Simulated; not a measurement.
# InP: one run, from forces to fields

The system is InP, a crystal from a database, its volume scaled a little. Wanted, at the geometry given: gap or metal, charges, bonding, and the stress on the cell.

The COD entry's cell or inner coordinates are ideal or old and differ from later refinements, so a difference from it is no clean test against experiment.

Method: DFT, PBE, spin-orbit coupling, plane waves, PAW.

### 1 The cell

The structure is cubic, space group F-43m (No. 216). The conventional cell has a = 5.909 Å, b = 5.909 Å, c = 5.909 Å, α = 90.00°, β = 90.00°, γ = 90.00°. Around In (site symmetry -43m) lie 4 P at 2.56 Å. P (site symmetry -43m) has 4 In at 2.56 Å as nearest neighbours.

As a file:

```
CELL_PARAMETERS angstrom
0.00000 2.95435 2.95435
2.95435 0.00000 2.95435
2.95435 2.95435 0.00000
ATOMIC_POSITIONS crystal
In 0.00000 0.00000 0.00000
P 0.25000 0.25000 0.25000
```

The run starts from a saved solution of this cell (checkpoint.read), perhaps found on another mesh. That solution has no atom with a moment over 0.3 μB.

### 2 Self-consistent run

The input, input.yaml:

```yaml
crystal:
  lattice:
    - [0.0, 2.954347, 2.954347]
    - [2.954347, 0.0, 2.954347]
    - [2.954347, 2.954347, 0.0]
  atoms:
    - { symbol: In, position: [0.0, 0.0, 0.0] }
    - { symbol: P, position: [0.25, 0.25, 0.25] }
  symmetry: { tolerance: 0.0003 }
kpoints:
  mp_grid: { grid: [10, 10, 10], shift: [0, 0, 0] }
  band_path:
    path:
      - [0.0, 0.0, 0.0]
      - [-0.5, -0.5, 0.0]
      - [-0.375, -0.375, 0.25]
      - [-0.375, 0.0, 0.375]
      - [0.0, 0.0, 0.0]
      - [0.0, 0.0, 0.5]
      - [-0.5, -0.25, 0.25]
      - [-0.5, -0.5, 0.0]
    npoints: 8
magnetization:
  noncollinear: true
  spin_orbit: true
scf:
  occupations: { method: fermi_dirac, width: 0.139 }
  lower_state_search: "off"
  max_iter: 200
hamiltonian:
  pseudopotentials: { kind: paw_fr }
  xc: pbe
basis:
  ecutwfc: 420
  fft_grid_basis: typed
output:
  forces: true
  stress: true
  eigenvalues: true
  bader: true
  populations: true
  elf: true
  write_potential: true
  volumetric_format: npy
  dos:
    e_range: [-12, 8]
    de: 0.05
    projected: { site_lists: { In: [In], P: [P] } }
    method: { smearing: { sigma: 0.1, scheme: gaussian } }
checkpoint:
  read: saved_state
```

Q: Predict the outcome of this session. Wanted: largest force; pressure; gap; Bader charges; moments.

The runs gave:

| quantity | value |
| --- | --- |
| largest force | 0.000 eV/Å |
| pressure | 1.6 GPa |
| formation energy (elements from separate runs) | -0.24 eV/atom |
| gap (mesh and path) | 0.55 eV, direct |
| Bader charges | In +0.88, P -0.88 e |
| moments | none |

**Reading.** It is gapped: 0.55 eV, direct at the points sampled. A semilocal functional usually gives too small a gap. The pressure of 1.6 GPa says the cell is too small. The state carries no moments. No starting moment was given, so this is set by the input, not found. In loses most charge (+0.88 e on average) and P gains most (-0.88 e).

Against the measured gap of InP, 1.4236 eV (direct; 1.6 K; a printed reference work, data compilation), the calculated 0.55 eV is off by -61.0 %. The calculation is for zero temperature, with spin-orbit coupling, at a pressure of 1.6 GPa, and reads a Kohn-Sham gap on the points sampled.

Keep in mind: a band edge lies within two smearing widths of the Fermi level.

**Sources of the measured values.**

From a printed reference work, data compilation, for a bulk crystal of InP at 1.6 K: band gap 1.4236 eV (direct).

Timing: the run behind this (2 atoms in its input) took 25 s on 2 threads (processor not recorded). The program was a development build.
